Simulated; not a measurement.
# HgTe: response at fixed volumes

This session takes HgTe and sets out to find the volume at zero pressure and see how it responds at chosen volumes.

Program: an electronic-structure code. Level of theory: DFT PBE, scalar-relativistic, plane waves, PAW. These are calculated values, not measurements.

**Measured values to compare with.**

All values refer to zinc-blende HgTe, a semimetal with inverted band order.

Terahertz cyclotron resonance, measured in transmission at 40 K on epitaxial films between $\mathrm{Cd_{0.6}Hg_{0.4}Te}$ layers, gives masses of surface states, not of bulk band edges. For the bottom surface they are $0.043\,m_0$ in a partially relaxed 200 nm (013) film, $0.038\,m_0$ in a fully strained 80 nm (013) film and $0.030\,m_0$ in a fully strained 80 nm (001) film [1]. The top surface of the 200 nm film gives $0.031\,m_0$ [1]. Because the mass of a linearly dispersing state grows with the Fermi energy, differing carrier densities may explain part of this spread.

Magnetotransport and capacitance at 0.2 K on a 200 nm (013) film, strained to about 60% of full matching with CdTe, lead to an indirect bulk gap of about 3 meV, a rough estimate scaled from the gap of fully strained films [5]. This gap is a product of strain; unstrained cubic HgTe has none, since the $\Gamma_8$ states are degenerate at the zone centre.

Angle-resolved photoemission on a strained (001) film on CdTe places the conduction-band bottom about 50 meV below the Fermi level at room temperature, whereas at 40 K the band is not seen below that level [4]. The energy is therefore a band position relative to a temperature-dependent Fermi level, not a gap. The Hg $5d_{5/2}$ level has a total width of about 1 eV, which the source, supported by theory, takes as evidence of marked $p$–$d$ hybridization [4].

For the band edges at $\Gamma$, experimental values quoted from earlier work are $E(\Gamma_6)-E(\Gamma_8)=-0.29$ and $-0.30$ eV, and a spin-orbit splitting $E(\Gamma_8)-E(\Gamma_7)=0.91$ eV [2], [3]. This splitting is smaller than the value of roughly 1.1 eV that is common in band models. Warming raises $\Gamma_6$ relative to $\Gamma_8$, so the inversion weakens with temperature and a static calculation is best compared with low-temperature data.

Raman spectroscopy, also quoted from earlier work, puts the zone-centre transverse optical mode at $116\ \mathrm{cm^{-1}}$ [2], [3]. The quoted experimental elastic constants are $C_{11}=59.7$, $C_{12}=41.5$ and $C_{44}=22.6$ GPa [2], [3]; the first two lie above the commonly tabulated room-temperature values of roughly 54 and 37 GPa.

Thermopower measurements at 290 K on an n-type sintered polycrystal with $3.5\times10^{17}$ carriers per $\mathrm{cm^3}$ give $-136\ \mathrm{\mu V/K}$, against $-91\ \mathrm{\mu V/K}$ quoted for a p-type sample [2], [3]. Before annealing, the sintered disk had a density of $7.98\pm0.17\ \mathrm{g/cm^3}$, slightly below the fully dense value [2], [3]; it is not a precise test of the cell volume.

Sources

[1] "Cyclotron resonance induced photogalvanic effect in surface states of 200 nm thick strained HgTe films" (2019, arXiv:1902.02972)
[2] "Semi-metals as potential thermoelectric materials: case of HgTe" (2018, arXiv:1801.04324)
[3] "Semi-metals as potential thermoelectric materials" (2018, doi:10.1038/s41598-018-28043-3)
[4] "Topological band inversion in HgTe(001): surface and bulk signatures from photoemission" (2022, arXiv:2212.05425)
[5] "Topological surface states in thick partially relaxed HgTe film" (2018, arXiv:1811.03385)

The values used for the comparison:

A printed reference work, textbook reports, for a bulk crystal of HgTe: infrared line 116 cm⁻¹.

From a printed reference work, monograph, for a bulk crystal of HgTe: bulk modulus 43 GPa.

The results are compared with them further down.

## 1. The structure to begin with

The structure is cubic, space group F-43m (No. 216). Conventional cell: a = 6.937 Å, b = 6.937 Å, c = 6.937 Å, α = 90.00°, β = 90.00°, γ = 90.00°. Around Hg (site symmetry -43m) lie 4 Te at 3.00 Å. Te (site symmetry -43m) is surrounded by 4 Hg at 3.00 Å.

Structure file:

```xyz
2
Lattice="0.0000 3.4686 3.4686 3.4686 0.0000 3.4686 3.4686 3.4686 0.0000" Properties=species:S:1:pos:R:3 pbc="T T T"
Hg    0.0000    0.0000    0.0000
Te    1.7343    1.7343    1.7343
```

This is a trial structure built by rule; it need not be a known or stable form of this composition.

This is a trial structure, the zincblende prototype, and another one may lie lower.

## 2. Seeking zero pressure, try 1

The input, input.yaml:

```yaml
crystal:
  lattice:
    - [0.0, 3.4686049472, 3.4686049472]
    - [3.4686049472, 0.0, 3.4686049472]
    - [3.4686049472, 3.4686049472, 0.0]
  atoms:
    - { symbol: Hg, position: [0.0, 0.0, 0.0] }
    - { symbol: Te, position: [0.25, 0.25, 0.25] }
basis:
  ecutwfc: 420
kpoints:
  mp_grid: { grid: [4, 4, 4] }
hamiltonian:
  xc: pbe
scf:
  occupations: { method: gaussian, width: 0.05 }
output:
  forces: true
  stress: true
  eigenvalues: true
```

Command:

```bash
$ dft run input.yaml --threads 4 --pin off --max-ram 12288MiB --backend cpu --events-out ev --progress --plain --runs-dir out
```

Standard output, cut to the lines that bear on the results:

```text
[...]
SCF converged after 6 iterations
Free energy (F): -20793.581924 eV
[...]
E sigma→0 (E₀):  -20793.581322 eV
Entropy (-TS):   -0.001205 eV (-0.603 meV/atom)
Fermi energy:    5.730362 eV
[...]
--- Forces (eV/Å), atoms counted from 1 ---
  atom   1  Hg     0.00000000    -0.00000000    -0.00000000
  atom   2  Te    -0.00000000     0.00000000    -0.00000000
[...]
--- Stress (GPa, compression-positive) ---
       -2.844878      -0.000000      -0.000000
        0.000000      -2.844878       0.000000
       -0.000000       0.000000      -2.844878
  P = ⅓ Tr σ = -2.8449 GPa (-28.449 kbar)
--- Band table (eV; the first three rows and the last of 8) ---
  k-point 0: bands = ["-108.4786", "-56.9352", "-56.9352", "-56.9352", "-30.4642", "-30.4642", "-30.4642", "-30.4622", "-30.4622", "-5.0004", "-0.6540", "-0.6540", "-0.6540", "-0.3460", "-0.3460", "4.5346", "5.7151", "5.7151", "5.7151", "10.2396", "10.2396", "10.2396"]
[...]
```

Wall time 2.8 s (4 threads of Oxide Virtual Turin-like (Zen 5), shared host); peak memory 0.4 GiB.

## 3. Coarse point 2 of the search for the rest volume

input.yaml, as its differences from that of step 2:

```diff
@@ -2,5 +2,5 @@
   lattice:
-    - [0.0, 3.4686049472, 3.4686049472]
-    - [3.4686049472, 0.0, 3.4686049472]
-    - [3.4686049472, 3.4686049472, 0.0]
+    - [0.0, 3.4409749972, 3.4409749972]
+    - [3.4409749972, 0.0, 3.4409749972]
+    - [3.4409749972, 3.4409749972, 0.0]
   atoms:
```

Command:

```bash
$ dft run input.yaml --threads 4 --pin off --max-ram 12288MiB --backend cpu --events-out ev --progress --plain --runs-dir out
```

Standard output, cut to the lines that bear on the results:

```text
[...]
SCF converged after 6 iterations
Free energy (F): -20793.614373 eV
[...]
E sigma→0 (E₀):  -20793.613770 eV
Entropy (-TS):   -0.001205 eV (-0.603 meV/atom)
Fermi energy:    6.038400 eV
[...]
--- Forces (eV/Å), atoms counted from 1 ---
  atom   1  Hg     0.00000000    -0.00000000     0.00000000
  atom   2  Te    -0.00000000     0.00000000     0.00000000
[...]
--- Stress (GPa, compression-positive) ---
       -2.400905       0.000000      -0.000000
       -0.000000      -2.400905       0.000000
       -0.000000       0.000000      -2.400905
  P = ⅓ Tr σ = -2.4009 GPa (-24.009 kbar)
--- Band table (eV; the first three rows and the last of 8) ---
  k-point 0: bands = ["-108.2367", "-56.6932", "-56.6932", "-56.6932", "-30.2019", "-30.2019", "-30.2019", "-30.1995", "-30.1995", "-4.8098", "-0.4373", "-0.4373", "-0.4373", "-0.1086", "-0.1086", "4.8866", "6.0232", "6.0232", "6.0232", "10.5226", "10.5226", "10.5226"]
[...]
```

Wall time 0.9 s (4 threads of Oxide Virtual Turin-like (Zen 5), shared host); peak memory 0.41 GiB.

## 4. Seeking zero pressure, try 3

input.yaml, as its differences from that of step 3:

```diff
@@ -2,5 +2,5 @@
   lattice:
-    - [0.0, 3.4409749972, 3.4409749972]
-    - [3.4409749972, 0.0, 3.4409749972]
-    - [3.4409749972, 3.4409749972, 0.0]
+    - [0.0, 3.3305145761, 3.3305145761]
+    - [3.3305145761, 0.0, 3.3305145761]
+    - [3.3305145761, 3.3305145761, 0.0]
   atoms:
```

Command:

```bash
$ dft run input.yaml --threads 4 --pin off --max-ram 12288MiB --backend cpu --events-out ev --progress --plain --runs-dir out
```

Standard output, cut to the lines that bear on the results:

```text
[...]
SCF converged after 6 iterations
Free energy (F): -20793.672962 eV
[...]
E sigma→0 (E₀):  -20793.672360 eV
Entropy (-TS):   -0.001205 eV (-0.603 meV/atom)
Fermi energy:    7.389833 eV
[...]
--- Forces (eV/Å), atoms counted from 1 ---
  atom   1  Hg     0.00000000    -0.00000000     0.00000000
  atom   2  Te    -0.00000000     0.00000000     0.00000000
[...]
--- Stress (GPa, compression-positive) ---
        0.209233      -0.000000       0.000000
       -0.000000       0.209233       0.000000
        0.000000       0.000000       0.209233
  P = ⅓ Tr σ = 0.2092 GPa (2.092 kbar)
--- Band table (eV; the first three rows and the last of 8) ---
  k-point 0: bands = ["-107.1973", "-55.6540", "-55.6540", "-55.6540", "-29.0690", "-29.0690", "-29.0690", "-29.0641", "-29.0641", "-4.0033", "0.4850", "0.4850", "0.4850", "0.9089", "0.9089", "6.4365", "7.3746", "7.3746", "7.3746", "11.7504", "11.7504", "11.7504"]
[...]
```

Wall time 0.68 s (4 threads of Oxide Virtual Turin-like (Zen 5), shared host); peak memory 0.39 GiB.

Symmetry fixes shape and atoms, so only the volume is sought, on a coarse mesh:

| try | volume (Å³/atom) | pressure (GPa) |
| --- | --- | --- |
| 1 | 41.732 | -2.84 |
| 2 | 40.742 | -2.40 |
| 3 | 36.943 | 0.21 |

## 5. Single point at 1.000 V0

The input, input.yaml:

```yaml
crystal:
  lattice:
    - [0.0, 3.3305, 3.3305]
    - [3.3305, 0.0, 3.3305]
    - [3.3305, 3.3305, 0.0]
  atoms:
    - { symbol: Hg, position: [0.0, 0.0, 0.0] }
    - { symbol: Te, position: [0.25, 0.25, 0.25] }
basis:
  ecutwfc: 420
kpoints:
  mp_grid: { grid: [8, 8, 8] }
hamiltonian:
  xc: pbe
scf:
  occupations: { method: fermi_dirac, width: 0.15 }
output:
  forces: true
  stress: true
  eigenvalues: true
  write_density: true
  write_potential: true
  elf: true
  volumetric_format: npy
```

Command:

```bash
$ dft run input.yaml --threads 4 --pin off --max-ram 12288MiB --backend cpu --events-out ev --progress --plain --runs-dir out
```

Standard output, cut to the lines that bear on the results:

```text
Warning: RAYON_NUM_THREADS=4 ignored (pool sized by the plan → 4); use --threads N
band count auto-derived: 23 (N_el = 36.0; filled up to band 18; 22 by the electrons, moments and atoms)
[...]
Pseudopotentials: kind: paw
Pseudopotential: Hg, paw, valence charge 20, recommended cutoff 420 eV (normal), Hg.paw
Pseudopotential: Te, paw, valence charge 16, recommended cutoff 420 eV (normal), Te.paw
Functional definition: PBE
[...]
Crystal: 2 atoms, lattice volume = 73.885 Å³
Basis set: ecut = 420 eV, 1459 PW (Γ), exchange–correlation on 64×64×64 points (8 copies of the dense FFT grid, shifted against one another)
Bands: 23, of which v1, the nominal top of the filled ones, is band 18 counted from 1 (17 counted from 0)
Symmetry: 24 space group operations
Space group: F-43m (ITA 216), of the structure as read, at distance tolerance 4.2e-5 Å
k-points: 29 of 512 (time reversal used)
[...]
SCF iter   1: F=—  HF=-20793.750987 eV  |F-HF|=—  |Δ(HF+E_count)|=         —  Δρ=1.21e-3  dr2=2.55e-3  ethr=1.77e-3  ⟨swp⟩=5.9  Hψ=3117  notcnv=0
[...]
SCF iter   6: F=-20793.751092 eV  HF=-20793.751092 eV  |F-HF|=3.38e-8  |Δ(HF+E_count)|=   1.65e-6  Δρ=2.42e-6  dr2=5.68e-9  ethr=2.78e-10  ⟨swp⟩=12.2  Hψ=5075  notcnv=0
[...]
SCF converged after 6 iterations
Free energy (F): -20793.751092 eV
[...]
E sigma→0 (E₀):  -20793.745769 eV
Entropy (-TS):   -0.010647 eV (-5.324 meV/atom)
Fermi energy:    7.603797 eV
[...]
--- Forces (eV/Å), atoms counted from 1 ---
  atom   1  Hg     0.00000000     0.00000000     0.00000000
  atom   2  Te    -0.00000000     0.00000000     0.00000000
[...]
--- Stress (GPa, compression-positive) ---
       -0.122937       0.000000      -0.000000
        0.000000      -0.122937       0.000000
       -0.000000       0.000000      -0.122937
  P = ⅓ Tr σ = -0.1229 GPa (-1.229 kbar)
--- Band table (eV; the first three rows and the last of 29) ---
[... band rows left out ...]
[...]
```

Run time: 1.7 s. Hardware: 4 threads of Oxide Virtual Turin-like (Zen 5), shared host; peak memory 0.45 GiB.

Axes a, b and c in the maps are those of this run's conventional cell (a, b, c = 6.661, 6.661, 6.661 Å).

Density in a lattice plane of the grid's cell (edges 6.66 and 6.66 Å, at 0.000 of the third edge), which holds Hg.

Ten even steps from '0' (0.01 e/Å³) to '9' (17.39 e/Å³):
```
652000000000000000000025
221000000000000000000012
000000000000000000000000
000000000000000000000000
000000000000000000000000
000000000000000000000000
000000000000000000000000
000000000012221000000000
000000000025652000000000
000000000137973100000000
000000000025652000000000
000000000012221000000000
000000000000000000000000
000000000000000000000000
000000000000000000000000
000000000000000000000000
000000000000000000000000
221000000000000000000012
652000000000000000000025
973100000000000000000137
```
Columns run along the first of these edges and rows up along the second, over one cell in 24 and 20 even steps from the bottom left corner. Atoms in the plane (fractional): Hg at (0.00, 0.00), Hg at (0.50, 0.50).

ELF in the same plane.

Ten even steps from ' ' (0.00) to '@' (0.79):
```
####**++--::....                  ....::--++**##
**++++----::::::..              ..::::::----++++
====------------::..          ..::------------==
--::::::--======--::....  ....::--======--::::::
....::::--++++++--::::......::::--++++++--::::..
  ....::--======--::::::--::::::--======--::....
      ..::------------======------------::..    
        ..::::::----++++**++++----::::::..      
          ....::--++**######**++--::....        
            ..::--++**%%@@%%**++--::..          
          ....::--++**######**++--::....        
        ..::::::----++++**++++----::::::..      
      ..::------------======------------::..    
  ....::--======--::::::--::::::--======--::....
....::::--++++++--::::......::::--++++++--::::..
--::::::--======--::....  ....::--======--::::::
====------------::..          ..::------------==
**++++----::::::..              ..::::::----++++
####**++--::....                  ....::--++**##
@@%%**++--::..                      ..::--++**%%
```
Columns run along the first of these edges and rows up along the second, over one cell in 24 and 20 even steps from the bottom left corner. Atoms in the plane (fractional): Hg at (0.00, 0.00), Hg at (0.50, 0.50).

Both are smooth fields of the valence electrons: close to the nuclei they are not physical.

The highest ELF values outside the cores: 0.64 beside Te, off the lines to its neighbours, 1.3 Å from Te.

## 6. Phonons at Γ at 1.000 V0

input.yaml, as its differences from that of step 5:

```diff
@@ -17,8 +17,5 @@
 output:
-  forces: true
-  stress: true
   eigenvalues: true
-  write_density: true
-  write_potential: true
-  elf: true
-  volumetric_format: npy
+phonons:
+  method: dfpt
+  eigenvectors: true
```

Command:

```bash
$ dft run input.yaml --threads 4 --pin off --max-ram 12288MiB --backend cpu --events-out ev --progress --plain --runs-dir out
```

Standard output, cut to the lines that bear on the results:

```text
Warning: RAYON_NUM_THREADS=4 ignored (pool sized by the plan → 4); use --threads N
band count auto-derived: 23 (N_el = 36.0; filled up to band 18; 22 by the electrons, moments and atoms)
zone centre: on kpoints.mp_grid the ground state, and the responses unless they are solved on pairs of k-points, stand on 59 of the mesh's 512 k-points, reduced under 8 symmetry operations, with k and −k counted as one. Each operation leaves every solved displacement unchanged or reverses it
[...]
[... 4 set-up lines as earlier in the session ...]
[...]
Crystal: 2 atoms, lattice volume = 73.885 Å³
Basis set: ecut = 420 eV, 1459 PW (Γ), exchange–correlation on 64×64×64 points (8 copies of the dense FFT grid, shifted against one another)
[...]
DFPT response loops at Γ: preconditioner auto → none (partly filled bands, converged f_vac=0.207); β = 0.50; Broyden in place of MSR1
SCF converged after 8 iterations
Free energy (F): -20793.751092 eV
[...]
E sigma→0 (E₀):  -20793.745768 eV
Entropy (-TS):   -0.010647 eV (-5.324 meV/atom)
Fermi energy:    7.603745 eV
[...]
--- Band table (eV; the first three rows and the last of 59) ---
[... band rows left out ...]
[...]
--- Phonons (Γ-DFPT): 2 representative perturbations + reference, on 59 of 512 k-points (Σ response iterations 7) ---
  k mesh reduced under 8 symmetry operations, with k and −k counted as one. Each operation leaves every solved displacement unchanged or reverses it
  ASR residual: 6.492e-5 → 0.000e0 eV/Å²; symmetrization residual: 2.279e-5 eV/Å²
  ASR residual per site (eV/Å²): 1.73e-5 6.49e-5
  Γ frequencies (cm⁻¹): 0.00 0.00 0.00 95.25 95.25 95.25
  non-analytic LO–TO correction: not included (Born effective charges unavailable; polar crystals: no LO–TO splitting at Γ)
```

It took 8.1 s on 4 threads of Oxide Virtual Turin-like (Zen 5), shared host; peak memory 0.65 GiB.

The optical modes at Γ, the three translations left out (i: imaginary):

| cm⁻¹ | THz | modes |
| --- | --- | --- |
| 95 | 2.86 | 3 |

Displacements in the lowest optical mode (95 cm⁻¹), eigenvector over the root of the mass, scaled so that the longest move is 1. It is one member of a degenerate level, so its direction within the level is arbitrary.

| atom | x | y | z |
| --- | --- | --- | --- |
| Hg1 | 0.00 | 0.60 | -0.22 |
| Te2 | 0.00 | -0.94 | 0.35 |

(Part 1 of 2 ends here.)
